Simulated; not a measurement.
**Fe2B: from a guess to a relaxed structure**

Aim: relax a trial structure of Fe2B and see where it ends.

Method: DFT PBE, scalar-relativistic, plane waves, PAW.

**Measured values to compare with.**

The magnetic data come from Fe₂B crystallites in rapidly cooled, partly amorphous Fe₆₁Co₁₀B₂₀W₁Y₈₋ₓPtₓ plates. Transmission Mössbauer spectroscopy gives ⁵⁷Fe hyperfine fields of 22.89 ± 0.02, 22.84 ± 0.03 and 22.66 ± 0.02 T for x = 3, 4 and 5 [1], falling as platinum replaces yttrium. Each is the field of one sextet, fitted beside an amorphous component and sextets of α-(Fe,Co) and Fe–Pt phases [1]. The fields lie slightly below the roughly 24 T usual for pure Fe₂B at room temperature. Thermal loss of magnetisation makes a measured field smaller in magnitude than its zero-kelvin counterpart.

The Curie temperature of the Fe₂B phase, from magnetisation curves taken with a Faraday balance, ranges from 1009 to 1018 K over the same alloys, around a quoted literature value of 1015 K [1]. The small differences are attributed to the absence of annealing and to possible additional elements in the crystallites [1].

Nanoindentation with a Berkovich tip gives an average Young's modulus of 340 ± 17 GPa for the inner, chromium-containing Fe₂B zone of a boride layer on X165CrV12 steel, borided at 1223 K for 9 h [2]. Thermal softening places a measured modulus below the static-lattice one.

Sources

[1] "Evolution of the Structural and Magnetic Properties of Bulk Fe61Co10B20W1Y8−XPtx Alloys through the Partial Substitution of Pt for Y" (2020, doi:10.3390/ma13214962)
[2] "Growth Kinetics, Microstructure Evolution, and Some Mechanical Properties of Boride Layers Produced on X165CrV12 Tool Steel" (2022, doi:10.3390/ma16010026)

The values used for the comparison:

A printed reference work, data compilation, original work of 1968 reports, for a bulk crystal of Fe2B: lattice constant a 5.1087 Å; lattice constant c 4.2497 Å.

The runs below are set against these values where they give the same quantity.

## Step 1: The structure to begin with

It takes space group I4/mcm (No. 140, tetragonal). Conventional cell: a = 5.109 Å, b = 5.109 Å, c = 4.249 Å, α = 90.00°, β = 90.00°, γ = 90.00°. Fe (site symmetry m2m) is surrounded by 4 B at 2.18 Å and 3 Fe at 2.40 to 2.45 Å. B (site symmetry 422) has 2 B at 2.12 Å and 8 Fe at 2.18 Å as nearest neighbours.

As a file:

```cif
data_structure
_symmetry_space_group_name_H-M 'P 1'
_symmetry_Int_Tables_number 1
_cell_length_a 4.1910
_cell_length_b 4.1910
_cell_length_c 4.1910
_cell_angle_alpha 104.890
_cell_angle_beta 104.890
_cell_angle_gamma 119.082
_cell_volume 55.45
loop_
_atom_site_label
_atom_site_type_symbol
_atom_site_fract_x
_atom_site_fract_y
_atom_site_fract_z
_atom_site_occupancy
Fe1 Fe 0.66610 0.16610 0.83220 1
Fe2 Fe 0.16610 0.33390 0.50000 1
Fe3 Fe 0.33390 0.83390 0.16780 1
Fe4 Fe 0.83390 0.66610 0.50000 1
B1 B 0.25000 0.25000 0.00000 1
B2 B 0.75000 0.75000 0.00000 1
```

The start is a polymorph listed in a database, not an invented cell.

## Step 2: A first look at the guess

The input, input.yaml:

```yaml
crystal:
  lattice:
    - [-2.5545001, 2.5545001, 2.12450004]
    - [2.5545001, -2.5545001, 2.12450004]
    - [2.5545001, 2.5545001, -2.12450004]
  atoms:
    - { symbol: Fe, position: [0.6661, 0.1661, 0.83219999], spin: 4.0 }
    - { symbol: Fe, position: [0.1661, 0.3339, 0.5], spin: 4.0 }
    - { symbol: Fe, position: [0.3339, 0.8339, 0.16780001], spin: 4.0 }
    - { symbol: Fe, position: [0.8339, 0.6661, 0.5], spin: 4.0 }
    - { symbol: B, position: [0.25, 0.25, 0.0] }
    - { symbol: B, position: [0.75, 0.75, 0.0] }
basis:
  ecutwfc: 420
kpoints:
  mp_grid: { grid: [6, 6, 6] }
hamiltonian:
  xc: pbe
scf:
  occupations: { method: gaussian, width: 0.1 }
  lower_state_search: "off"
output:
  forces: true
  stress: true
  eigenvalues: true
  populations: true
magnetization:
  spin_polarized: true
```

Run with:

```bash
> dft run input.yaml --threads 1 --pin off --max-ram 2560MiB --backend cpu --events-out ev --progress --plain --runs-dir out
```

Standard output:

```text
Warning: RAYON_NUM_THREADS=1 ignored (pool sized by the plan → 1); use --threads N
Engine: dft, x86_64-unknown-linux-gnu
Pseudopotentials: kind: paw
Pseudopotential: Fe, paw, valence charge 16, recommended cutoff 420 eV (normal), Fe.paw
Pseudopotential: B, paw, valence charge 3, recommended cutoff 420 eV (normal), B.paw
Functional definition: PBE
  parameter kappa = 0.804
  parameter beta = 0.06672455060314922
  exchange = pbe_x(kappa = kappa, mu = beta*pi^2/3)
  correlation = pbe_c(beta = beta)
Crystal: 6 atoms, lattice volume = 55.453 Å³
Basis set: ecut = 420 eV, 1039 PW (Γ), exchange–correlation on 60×60×60 points (8 copies of the dense FFT grid, shifted against one another)
Bands: 52, of which v1, the nominal top of the filled ones, is band 35 counted from 1 (34 counted from 0)
Symmetry: 16 space group operations
Space group: I4/mcm (ITA 140), of the structure as read, at distance tolerance 3.8e-5 Å
Magnetic group: BNS 140.541 (UNI 1201), of the structure as read, at distance tolerance 3.8e-5 Å
k-points: 30 of 216
Non-local potential: Fe, projectors of the file, l = 0: 3, l = 1: 2, l = 2: 3, l = 3: 1
Non-local potential: B, projectors of the file, l = 0: 2, l = 1: 2, l = 2: 1
PAW form: soft (Blöchl's): semilocal exchange-correlation on the pseudo side does not see the compensation charge
PAW one-centre angular grid: Fe, 590 points (default); XC on 64 Gauss nodes
PAW one-centre angular grid: B, 110 points (default); XC on 64 Gauss nodes
Initial density: superposition of atomic densities (chi_scale 0.1, normalization cell)
Starting moments: Σ|m| = 16 μB on 4 of 6 sites
Initial wavefunctions: pseudopotential atomic-orbital guess
Functional: x = pbe(κ = 0.804, μ = 0.2195149727645171), c = pbe(β = 0.06672455060314922)
SCF iter   1: F=—  HF=-18234.838105 eV  |F-HF|=—  |Δ(HF+E_count)|=         —  Δρ=1.52e-1 (↑1.52e-1 ↓7.14e-2)  dr2=5.36e0  dr2_m=5.74e0  M=10.026 μB ∫|m|=10.916 μB  β_m=0.30  ethr=3.10e-3  ⟨swp⟩=5.7  Hψ=10570  notcnv=0  defer=9
preconditioner: auto → Kerker (q_TF=auto, 2.836 Å⁻¹)  [metal: Δε(μ)=0.006 eV  Ē_g=10.016 eV  σ=0.100 eV  W_gap=0.03  n_scr=16 (ndim 8)  ℏωp=30.7 eV  f_vac=0.000  D(μ)=2.31/eV (n_scr^D=16)]
spin=Collinear: Kerker preconditioning applied to the charge; magnetization (m = ρ↑ − ρ↓) channel mixes plain (no charge-response kernel on spin).
SCF iter   2: F=—  HF=-18234.132720 eV  |F-HF|=—  |Δ(HF+E_count)|=   7.05e-1  Δρ=1.20e-1 (↑1.20e-1 ↓9.30e-2)  dr2=8.99e-1  dr2_m=5.67e0  M=9.936 μB ∫|m|=10.962 μB  β_m=0.30  ethr=3.10e-3  ⟨swp⟩=2.1  Hψ=4562  notcnv=0  defer=378
Mixer restart at iter 2: flushing history
spin-set hold released at iteration 2 (the charge has settled, or the pull on large starting moments outlasts its swing): the magnetisation degrees of freedom join the quasi-Newton model from the next iteration; the mixer history was flushed
SCF iter   3: F=—  HF=-18234.624680 eV  |F-HF|=—  |Δ(HF+E_count)|=   4.92e-1  Δρ=8.87e-2 (↑8.87e-2 ↓7.80e-2)  dr2=2.38e-1  dr2_m=3.49e0  M=9.576 μB ∫|m|=10.634 μB  β_m=0.65  ethr=1.28e-3  ⟨swp⟩=1.9  Hψ=3232  notcnv=0  defer=378
SCF iter   4: F=—  HF=-18235.673128 eV  |F-HF|=—  |Δ(HF+E_count)|=    1.05e0  Δρ=3.73e-2 (↑3.73e-2 ↓1.11e-2)  dr2=2.66e-1  dr2_m=2.73e-1  M=8.062 μB ∫|m|=9.152 μB  β_m=0.63  ethr=3.40e-4  ⟨swp⟩=3.2  Hψ=6212  notcnv=0  defer=374
SCF iter   5: F=—  HF=-18235.646900 eV  |F-HF|=—  |Δ(HF+E_count)|=   2.62e-2  Δρ=1.49e-2 (↑3.34e-3 ↓1.49e-2)  dr2=1.35e-1  dr2_m=2.47e-2  M=7.709 μB ∫|m|=8.774 μB  β_m=0.73  ethr=3.40e-4  ⟨swp⟩=2.8  Hψ=6012  notcnv=0  defer=405
SCF iter   6: F=—  HF=-18235.630494 eV  |F-HF|=—  |Δ(HF+E_count)|=   1.64e-2  Δρ=4.77e-3 (↑3.03e-3 ↓4.77e-3)  dr2=2.52e-3  dr2_m=6.56e-3  M=7.553 μB ∫|m|=8.489 μB  β_m=0.73  ethr=1.94e-4  ⟨swp⟩=2.0  Hψ=3979  notcnv=0  defer=405
SCF iter   7: F=—  HF=-18235.635391 eV  |F-HF|=—  |Δ(HF+E_count)|=   4.90e-3  Δρ=1.50e-3 (↑1.13e-3 ↓1.50e-3)  dr2=1.60e-3  dr2_m=2.51e-4  M=7.617 μB ∫|m|=8.550 μB  β_m=0.86  ethr=3.60e-6  ⟨swp⟩=2.0  Hψ=3993  notcnv=0  defer=405
SCF iter   8: F=—  HF=-18235.635718 eV  |F-HF|=—  |Δ(HF+E_count)|=   3.27e-4  Δρ=4.21e-4 (↑4.21e-4 ↓2.86e-4)  dr2=1.46e-4  dr2_m=9.98e-6  M=7.629 μB ∫|m|=8.556 μB  β_m=0.89  ethr=2.29e-6  ⟨swp⟩=2.2  Hψ=3549  notcnv=0  defer=405
SCF iter   9: F=—  HF=-18235.635701 eV  |F-HF|=—  |Δ(HF+E_count)|=   1.68e-5  Δρ=5.34e-5 (↑4.90e-5 ↓5.34e-5)  dr2=3.16e-6  dr2_m=2.43e-7  M=7.630 μB ∫|m|=8.554 μB  β_m=0.95  ethr=2.08e-7  ⟨swp⟩=2.4  Hψ=4165  notcnv=0  defer=405
SCF iter  10: F=—  HF=-18235.635705 eV  |F-HF|=—  |Δ(HF+E_count)|=   4.24e-6  Δρ=2.51e-5 (↑1.63e-5 ↓2.51e-5)  dr2=6.86e-7  dr2_m=2.05e-8  M=7.630 μB ∫|m|=8.554 μB  β_m=0.97  ethr=4.52e-9  ⟨swp⟩=1.8  Hψ=3737  notcnv=0  defer=405
SCF iter  11: F=-18235.635705 eV  HF=-18235.635705 eV  |F-HF|=2.22e-9  |Δ(HF+E_count)|=   7.10e-8  Δρ=2.37e-6 (↑2.37e-6 ↓1.50e-6)  dr2=4.84e-9  dr2_m=6.18e-10  M=7.630 μB ∫|m|=8.553 μB  ethr=1.43e-10  ⟨swp⟩=8.2  Hψ=14389  notcnv=0
SCF 1 converged in 11 iterations: F = -18235.635705 eV  dr2 = 4.84e-9
SCF converged after 11 iterations
Magnetization: 7.6300 μB (38.8150 up, 31.1850 down)
Absolute magnetization: 8.5539 μB (∫|ρ↑−ρ↓|, with the PAW one-centre terms)
Spin contamination: 0.1565 ħ² per cell (⟨S²⟩ above its minimum at these occupations)
Per-site moments (μB) at R_I (Å): [(1.9616182531401212, 0.899834857765942), (1.9616182531401212, 0.8998348577659421), (1.9616182531401223, 0.899834857765942), (1.9616182531401205, 0.8998348577659421), (-0.12613789530209935, 0.8763562665000001), (-0.1261378953020999, 0.8763562665000001)]
Free energy (F): -18235.635705 eV
Harris-Foulkes:  -18235.635705 eV  (|F-HF|=2.22e-9)
Internal energy: -18235.619961 eV  (E = F + TS)
E sigma→0 (E₀):  -18235.627833 eV
Entropy (-TS):   -0.015745 eV (-2.624 meV/atom)
Fermi energy:    18.243839 eV
--- Per-component energies (eV) ---
  E_band       = -822.548543
  E_kinetic    = 1501.699576
  E_local      = -8820.903884  (includes V_loc(G=0)·N_el)
  E_nonlocal   = 887.741149
  E_hartree    = 3743.348016
  E_xc         = -538.832231
  E_vxc        = -687.741670  (∫ρ·V_xc dr)
  E_paw        = -5616.195751  (= ΣΔE_a)
  E_vpaw       = -1190.049277  (= ΣTr[D̂ρ^β])
  E_aug_tail   = 0.004010  (compensation charges beyond the density's cutoff)
  E_ewald      = -9392.480845
  E_smearing   = -0.015745  (= −TS)
  E_closure    = 0.000000  (closes the sum)
  Σ components = -18235.635705   (vs F -18235.635705, Δ=0.00e0)
--- Forces (eV/Å), atoms counted from 1 ---
  atom   1  Fe     0.08925557     0.08925557    -0.00000000
  atom   2  Fe    -0.08925557     0.08925557    -0.00000000
  atom   3  Fe    -0.08925557    -0.08925557     0.00000000
  atom   4  Fe     0.08925557    -0.08925557     0.00000000
  atom   5  B      0.00000000    -0.00000000     0.00000000
  atom   6  B      0.00000000     0.00000000     0.00000000
  max |Σ_I F_I| component: 1.11e-16 eV/Å
--- Stress (GPa, compression-positive) ---
       -7.013955       0.000000       0.000000
        0.000000      -7.013955       0.000000
        0.000000       0.000000      -4.544528
  P = ⅓ Tr σ = -6.1908 GPa (-61.908 kbar)
--- Band table (eV; the first three rows and the last of 60) ---
  k-point 0 ↑: bands = ["-70.0380", "-69.9981", "-69.9597", "-69.9597", "-36.1717", "-36.1717", "-36.1407", "-36.1407", "-36.1393", "-36.0861", "-36.0807", "-36.0335", "-35.9890", "-35.8960", "-35.8251", "-35.8251", "6.1190", "11.6316", "13.2739", "13.2822", "13.6384", "13.6384", "14.2251", "14.4113", "14.4113", "14.5662", "14.5662", "14.9074", "15.7655", "15.9045", "16.2106", "16.3583", "16.3583", "16.6219", "17.1738", "17.1738", "17.5886", "18.5854", "19.6794", "19.6794", "21.1679", "21.1679", "22.2814", "22.3317", "23.3104", "26.5251", "26.8230", "26.8230", "27.1749", "29.1613", "31.4171", "31.6860"]
  k-point 1 ↑: bands = ["-70.0342", "-69.9983", "-69.9633", "-69.9597", "-36.1756", "-36.1722", "-36.1500", "-36.1407", "-36.1307", "-36.0876", "-36.0711", "-36.0311", "-35.9766", "-35.8991", "-35.8395", "-35.8260", "6.3854", "11.7452", "12.5354", "12.8022", "13.9175", "14.0650", "14.3095", "14.3650", "14.3992", "14.4077", "14.6431", "14.8223", "15.8475", "15.9578", "16.1277", "16.2149", "16.2492", "16.8194", "17.1539", "17.3044", "17.6042", "18.4683", "18.7829", "19.7947", "20.7901", "20.8885", "22.5717", "23.0124", "24.4717", "25.9064", "27.2129", "27.7503", "28.4595", "29.2962", "29.3278", "29.5242"]
  k-point 2 ↑: bands = ["-70.0254", "-69.9978", "-69.9726", "-69.9597", "-36.1720", "-36.1659", "-36.1651", "-36.1408", "-36.1246", "-36.0982", "-36.0627", "-36.0149", "-35.9509", "-35.9088", "-35.8696", "-35.8279", "7.0730", "11.3326", "12.0316", "12.3663", "13.7306", "13.9806", "14.2779", "14.3178", "14.3719", "14.5073", "14.8176", "15.0485", "15.9282", "15.9947", "15.9998", "16.2119", "16.2610", "16.9910", "16.9939", "17.4527", "17.6289", "17.9381", "18.5526", "19.7039", "20.1361", "20.6193", "22.9118", "24.2657", "24.8808", "26.1280", "27.7446", "28.8317", "28.9454", "29.2547", "29.5779", "30.4530"]
  k-point 29 ↓: bands = ["-67.6322", "-67.6322", "-67.6187", "-67.6157", "-33.9737", "-33.9081", "-33.8769", "-33.8769", "-33.8069", "-33.7716", "-33.7551", "-33.6182", "-33.5743", "-33.5743", "-33.5531", "-33.5531", "8.6371", "11.3896", "11.8994", "11.8994", "13.5996", "14.9273", "14.9273", "15.0884", "16.0167", "16.7031", "17.0175", "17.0435", "17.0435", "17.0669", "17.8261", "18.1842", "18.4564", "18.4564", "19.0923", "19.6011", "19.6136", "19.6136", "19.9076", "19.9076", "20.0391", "21.2752", "25.2057", "25.2057", "26.9642", "28.7348", "29.6496", "29.6496", "30.0320", "30.9958", "31.4051", "31.4051"]
--- Löwdin populations: 6 sites ---
  site symbol       q [e]    m [muB]
     0     Fe     15.4775     2.0387
     1     Fe     15.4775     2.0387
     2     Fe     15.4775     2.0387
     3     Fe     15.4775     2.0387
     4      B      3.7521    -0.2097
     5      B      3.7521    -0.2097
  spilling = 0.008370 (of n_electrons = 70.000000)
```

It took 40 s on 1 thread of Intel Xeon at 2.50GHz (Skylake/Cascade Lake), shared host; peak memory 0.44 GiB.

By site:

| atom | moment in the atom's sphere (μB) | Löwdin electrons |
| --- | --- | --- |
| Fe1 | 1.96 | 15.48 |
| Fe2 | 1.96 | 15.48 |
| Fe3 | 1.96 | 15.48 |
| Fe4 | 1.96 | 15.48 |
| B5 | -0.13 | 3.75 |
| B6 | -0.13 | 3.75 |

The Löwdin counts miss 0.59 of the 70 electrons, which the atomic orbitals do not span, so they are no charges.

Read-out: pressure -6.2 GPa, largest force 0.13 eV/Å, gap on this mesh none (metal). A guess like this is first relaxed loosely on the coarse mesh.

[end of part 1 of 4]
